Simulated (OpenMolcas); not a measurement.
**triplet HNO2: a chain of runs**

Wanted: a single-point energy (UHF/STO-3G), then a single-point energy (CASSCF(2,2)/STO-3G), then a single-point energy (CASPT2(2,2)/STO-3G), then the energy (NEVPT2(2,2)/STO-3G), then a single-point energy (MRCI(2,2)/STO-3G) of triplet HNO2. 

Program for the calculation: OpenMolcas 26.06.

**What is known from experiment.**

Nitrous acid has planar trans and cis conformers, which need separate calculations. For the ideal gas at 0 K, a reference work gives formation enthalpies from the elements of $-17.37 \pm 0.32$ kcal/mol (trans) and $-16.85 \pm 0.32$ kcal/mol (cis) [1]. Another compilation gives $-78.66$ and $-76.57$ kJ/mol, respectively, for the gas [2]; these fit room temperature rather than 0 K, since the thermal shift makes the formation enthalpy more negative by roughly 6 kJ/mol. Both place trans lower, by $0.52$ kcal/mol [1] and $2.09$ kJ/mol [2]. Zero-point energy makes the 0 K formation enthalpies less negative than static reaction energies, by roughly 5 kcal/mol. The total dipole moment of the gas-phase cis conformer is compiled as $1.423$ D [4].

Infrared spectra were taken at 11 K in solid argon, on material sublimed from electron-irradiated ice and redeposited with the argon; both conformers were identified by comparison with literature band positions [3]. The trans lines include the O–H stretch at $3568.4$ cm$^{-1}$, the N=O stretch at $1688.1$ cm$^{-1}$ and, as the lower member of a close pair, the N–O–H bend at $1263.8$ cm$^{-1}$ [3]. For cis, the N=O stretch lies at $1632.8$ cm$^{-1}$ and the N–O stretch at $850.2$ cm$^{-1}$ [3]. These are anharmonic fundamentals of a molecule held in a matrix. A harmonic calculation should place the O–H stretch higher, by roughly 200 cm$^{-1}$, mostly through anharmonicity, with a smaller contribution from the lowering of this mode by argon.

Sources

[1] a printed reference work, on enthalpies of formation of small gas molecules
[2] a printed reference work, on thermochemical data and chemical exergy of inorganic compounds
[3] "VIZSLA -- Versatile Ice Zigzag Sublimation Setup for Laboratory Astrochemistry" (2021, arXiv:2107.00445)
[4] a printed reference work, on electric dipole moments of small molecules

This is context; the session makes no direct comparison.

### 1 The system as given

HNO2: 4 atoms, total charge 0, spin state triplet. SMILES of the parent species: `O=NO`. The shape is that of a GFN2-xTB optimisation. That shape belongs to the parent species and isn't relaxed for this state.

Bond lengths: O1–N2 1.181 Å, N2–O3 1.392 Å, O3–H4 0.968 Å. Angles: O1–N2–O3 113.7°, N2–O3–H4 106.9°.

### 2 The energy at UHF/STO-3G (run 1)

Input file step1.input:

```
&GATEWAY
BASLIB = $CurrDir
COORD
4
angstrom
O        0.424700       0.045690       1.471310
N        0.319310      -0.411420       0.387280
O       -0.357270       0.415910      -0.505360
H       -0.386730      -0.050180      -1.353230
BASIS = STO-3G
GROUP = NoSym
&SEWARD
&SCF
UHF
SPIN = 3
SCRAMBLE = 0.25
PRORBITALS = 1 1
```

The basis set STO-3G is read from a file made from the Basis Set Exchange's data (not shown).

Launch:

```bash
$ export MOLCAS_MEM=1860
$ pymolcas step1.input > step1.log
```

Standard output:

```text
--- Start Module: gateway ---
[...]
--- Stop Module: gateway /rc=_RC_ALL_IS_WELL_ ---
--- Start Module: seward ---
[...]
      Basis functions           16
--- Stop Module: seward /rc=_RC_ALL_IS_WELL_ ---
--- Start Module: scf ---
[...]
       Convergence after  23 Iterations
[...]
::    Total SCF energy                               -201.8784580108
[...]
      Total spin, S                                     1.0065103988
[...]
      Total electronic charge=   24.000000
      Total            charge=   -0.000000
[...]
      Dipole Moment (debye):
      Origin of the operator (angstrom)=    0.1098    0.0334    0.4151
                   X= -3.1880E-01               Y= -2.7403E-01               Z= -1.4900E+00           Total=  1.5482E+00
      Quadrupole Moment (debye*angstrom):
[...]
--- Stop Module: scf /rc=_RC_ALL_IS_WELL_ ---
[...]
```

Wall time 1.7 s (1 thread of Arm Neoverse V2, shared host); peak memory 0.37 GiB.

### 3 The energy at CASSCF(2,2)/STO-3G (run 2)

Input file step2.input:

```
* HNO2 CASSCF
&GATEWAY
BasLib=$CurrDir
Coord
4
angstrom
O        0.424700       0.045690       1.471310
N        0.319310      -0.411420       0.387280
O       -0.357270       0.415910      -0.505360
H       -0.386730      -0.050180      -1.353230
Basis=STO-3G
Group=NoSym
&SEWARD
&RASSCF
FileOrb=$CurrDir/step1.UnaOrb
Spin=3
Nactel=2 0 0
Inactive=11
Ras2=2
OrbListing=Nothing
```

The basis set STO-3G is read from a file made from the Basis Set Exchange's data (not shown).

Launch:

```bash
$ export MOLCAS_MEM=1860
$ pymolcas step2.input > step2.log
```

Standard output:

```text
--- Start Module: gateway ---
[...]
--- Stop Module: gateway /rc=_RC_ALL_IS_WELL_ ---
--- Start Module: seward ---
[...]
      Basis functions           16
--- Stop Module: seward /rc=_RC_ALL_IS_WELL_ ---
--- Start Module: rasscf ---
[...]
      Number of active orbitals                  2
[...]
      Spin quantum number                      1.0
[...]
      Active orbitals                            2
[...]
      Number of CSFs                             1
[...]
      Number of root(s) required                 1
[...]
      Convergence after 13 iterations
[...]
      printout of CI-coefficients larger than  0.05 for root  1
      energy=    -201.873861
      conf/sym  11     Coeff  Weight
             1  uu   1.00000 1.00000
      Natural orbitals and occupation numbers for root  1
      sym 1:   1.000000   1.000000
      ************************************************************************************************************************
      *                                                    Final results                                                     *
[...]
::    RASSCF root number  1 Total energy:   -201.87386066
[...]
      Total electronic charge=   24.000000
      Total            charge=   -0.000000
[...]
      Dipole Moment (debye):
      Origin of the operator (angstrom)=    0.1098    0.0334    0.4151
                   X= -3.3719E-01               Y= -2.5318E-01               Z= -1.5169E+00           Total=  1.5744E+00
      Quadrupole Moment (debye*angstrom):
[...]
--- Stop Module: rasscf /rc=_RC_ALL_IS_WELL_ ---
[...]
```

It took 1.6 s on 1 thread of Arm Neoverse V2, shared host; peak memory 0.37 GiB.

### 4 A single-point energy at CASPT2(2,2)/STO-3G (run 3)

Input file step3.inp:

```
&GATEWAY
BasLib = $CurrDir
Coord
4
angstrom
O        0.424700       0.045690       1.471310
N        0.319310      -0.411420       0.387280
O       -0.357270       0.415910      -0.505360
H       -0.386730      -0.050180      -1.353230
Basis = STO-3G
Group = NoSym
&SEWARD
&RASSCF
FileOrb = $CurrDir/step2.RasOrb
Spin = 3
Nactel = 2 0 0
Inactive = 11
Ras2 = 2
OrbListing = Nothing
&CASPT2
Imaginary = 0.1
Frozen = 3
```

The basis set STO-3G is read from a file made from the Basis Set Exchange's data (not shown).

Launch:

```bash
$ export MOLCAS_MEM=1860
$ pymolcas step3.inp > step3.log
```

Standard output:

```text
--- Start Module: gateway ---
[...]
--- Stop Module: gateway /rc=_RC_ALL_IS_WELL_ ---
[...]
      Basis functions           16
[...]
--- Start Module: rasscf ---
[...]
      Number of active orbitals                  2
[...]
      Spin quantum number                      1.0
[...]
      Active orbitals                            2
[...]
      Number of CSFs                             1
[...]
      Number of root(s) required                 1
[...]
      Convergence after  4 iterations
[...]
      printout of CI-coefficients larger than  0.05 for root  1
      energy=    -201.873861
      conf/sym  11     Coeff  Weight
             1  uu   1.00000 1.00000
      Natural orbitals and occupation numbers for root  1
      sym 1:   1.000000   1.000000
      ************************************************************************************************************************
      *                                                    Final results                                                     *
[...]
::    RASSCF root number  1 Total energy:   -201.87386066
[...]
      Total electronic charge=   24.000000
      Total            charge=   -0.000000
[...]
      Dipole Moment (debye):
      Origin of the operator (angstrom)=    0.1098    0.0334    0.4151
                   X= -3.3719E-01               Y= -2.5318E-01               Z= -1.5169E+00           Total=  1.5744E+00
      Quadrupole Moment (debye*angstrom):
[...]
--- Stop Module: rasscf /rc=_RC_ALL_IS_WELL_ ---
--- Start Module: caspt2 ---
[...]
      E2 (Variational):          -0.1084335677
      Total energy:            -201.9822942231
[...]
      Reference weight:           0.95368
[...]
::    CASPT2 Root  1     Total energy:   -201.98229422
[...]
--- Stop Module: caspt2 /rc=_RC_ALL_IS_WELL_ ---
[...]
```

Wall time 1.5 s (1 thread of Arm Neoverse V2, shared host); peak memory 0.37 GiB.

### 5 The energy at NEVPT2(2,2)/STO-3G (run 4)

Input file step4.input:

```
* HNO2 NEVPT2

&gateway
 baslib=$CurrDir
 coord
 4
 angstrom
 O        0.424700       0.045690       1.471310
 N        0.319310      -0.411420       0.387280
 O       -0.357270       0.415910      -0.505360
 H       -0.386730      -0.050180      -1.353230
 basis=STO-3G
 group=NoSym

&seward

&rasscf
 fileorb=$CurrDir/step2.RasOrb
 spin=3
 nactel=2 0 0
 inactive=11
 ras2=2
 orblisting=Nothing

&caspt2
 sc-nevpt2
 frozen=3
```

The basis set STO-3G is read from a file made from the Basis Set Exchange's data (not shown).

Launch:

```bash
$ export MOLCAS_MEM=1860
$ pymolcas step4.input > step4.log
```

Standard output:

```text
--- Start Module: gateway ---

                                              &GATEWAY

                       available to each process: 1.9 GB of memory, 1 thread

 Basis Set     1 Label: O.STO-3G
 Basis set is read from library:.
 basistype.tbl is not found

 Basis Set     2 Label: N.STO-3G
 Basis set is read from library:.
 basistype.tbl is not found

 Basis Set     3 Label: O.STO-3G
 Basis set is read from library:.
 basistype.tbl is not found

[... 247 lines left out ...]
      Note: transformation to natural orbitals
[... 7 lines left out ...]
      Natural orbitals and occupation numbers for root  1
[... 20 lines left out ...]
      Final state energy(ies):
[... 60 lines left out ...]
      Natural orbitals for root   1 are written to the RASORB.1 file
[... 75 lines left out ...]
 Compute H0 matrices for state    1
[... 14 lines left out ...]
--- Stop Module: caspt2 /rc=-6 ---

.########################.
.# Non-zero return code #.
.########################.

    Timing: Wall=1.30 User=1.01 System=0.28
```

Wall time 1.5 s (1 thread of Arm Neoverse V2, shared host); peak memory 0.37 GiB.

The run ended with an error.

### 6 A single-point energy at MRCI(2,2)/STO-3G (run 5)

Input file step5.input:

```
&GATEWAY
 BASLIB=$CurrDir
 COORD
 4
 angstrom
 O        0.424700       0.045690       1.471310
 N        0.319310      -0.411420       0.387280
 O       -0.357270       0.415910      -0.505360
 H       -0.386730      -0.050180      -1.353230
 BASIS=STO-3G
 GROUP=NoSym

&SEWARD

&RASSCF
 FILEORB=$CurrDir/step2.RasOrb
 SPIN=3
 NACTEL=2 0 0
 INACTIVE=11
 RAS2=2
 ORBLISTING=Nothing

&MOTRA
 LUMORB
 FROZEN=3

&GUGA
 ELECTRONS=18
 SPIN=3
 INACTIVE=8
 ACTIVE=2
 CIALL=1

&MRCI
 SDCI
```

The basis set STO-3G is read from a file made from the Basis Set Exchange's data (not shown).

Launch:

```bash
$ export MOLCAS_MEM=1860
$ pymolcas step5.input > step5.log
```

Standard output:

```text
--- Start Module: gateway ---
[...]
--- Stop Module: gateway /rc=_RC_ALL_IS_WELL_ ---
[...]
      Basis functions           16
[...]
      Number of active orbitals                  2
[...]
      Spin quantum number                      1.0
[...]
      Active orbitals                            2
[...]
      Number of CSFs                             1
[...]
      Number of root(s) required                 1
[...]
      Convergence after  4 iterations
[...]
      printout of CI-coefficients larger than  0.05 for root  1
      energy=    -201.873861
      conf/sym  11     Coeff  Weight
             1  uu   1.00000 1.00000
      Natural orbitals and occupation numbers for root  1
      sym 1:   1.000000   1.000000
      ************************************************************************************************************************
      *                                                    Final results                                                     *
[...]
::    RASSCF root number  1 Total energy:   -201.87386066
[...]
      Dipole Moment (debye):
      Origin of the operator (angstrom)=    0.1098    0.0334    0.4151
                   X= -3.3719E-01               Y= -2.5318E-01               Z= -1.5169E+00           Total=  1.5744E+00
      Quadrupole Moment (debye*angstrom):
[...]
--- Start Module: guga ---
[...]
--- Stop Module: guga /rc=_RC_ALL_IS_WELL_ ---
--- Start Module: mrci ---
[...]
       (But an ACPF correction will be computed)
       USE THE DEFAULT ACPF G-VALUE GFAC=  0.11111111111111110
[...]
                      CI ENERGY:  -202.00823438
[...]
                ACPF CORRECTION:    -0.01339337
[...]
      Total electronic charge=   24.000000
      Total            charge=   -0.000000
[...]
     ACPF CORRECTION:     -0.01339337
[...]
  CI State   1     Total energy:   -202.00823438     QDav:     -0.01525763     QACPF:     -0.01339337
[...]
```

Run time: 1.6 s. Hardware: 1 thread of Arm Neoverse V2, shared host; peak memory 0.37 GiB.

### 7 What came out

| quantity | value |
| --- | --- |
| run 1, UHF/STO-3G: total energy | -201.87846 Eh |
| run 1, UHF/STO-3G: dipole moment | 1.55 D |
| run 1, UHF/STO-3G: HOMO energy (highest over α and β) | -7.85 eV |
| run 1, UHF/STO-3G: LUMO energy (lowest over α and β) | 6.16 eV |
| run 1, UHF/STO-3G: ⟨S²⟩ | 2.020 |
| run 2, CASSCF(2,2)/STO-3G: total energy | -201.87386 Eh |
| run 2, CASSCF(2,2)/STO-3G: dipole moment (CASSCF density) | 1.57 D |
| run 3, CASPT2(2,2)/STO-3G: total energy | -201.98229 Eh |
| run 3, CASPT2(2,2)/STO-3G: dipole moment (CASSCF density) | 1.57 D |
| run 5, MRCI(2,2)/STO-3G: total energy | -202.00823 Eh |
| run 5, MRCI(2,2)/STO-3G: dipole moment (CASSCF density) | 1.57 D |
| run 4, NEVPT2(2,2)/STO-3G | no result (crashed) |

In words: Mulliken charges (run 1, UHF/STO-3G) run from -0.21 on O3 to +0.24 on H4. Mulliken charges (run 3, CASPT2(2,2)/STO-3G) of the CASSCF density run from -0.21 on O3 to +0.24 on H4. Mulliken charges (run 5, MRCI(2,2)/STO-3G) of the CASSCF density run from -0.21 on O3 to +0.24 on H4. 1 of the 5 runs gave no usable result.
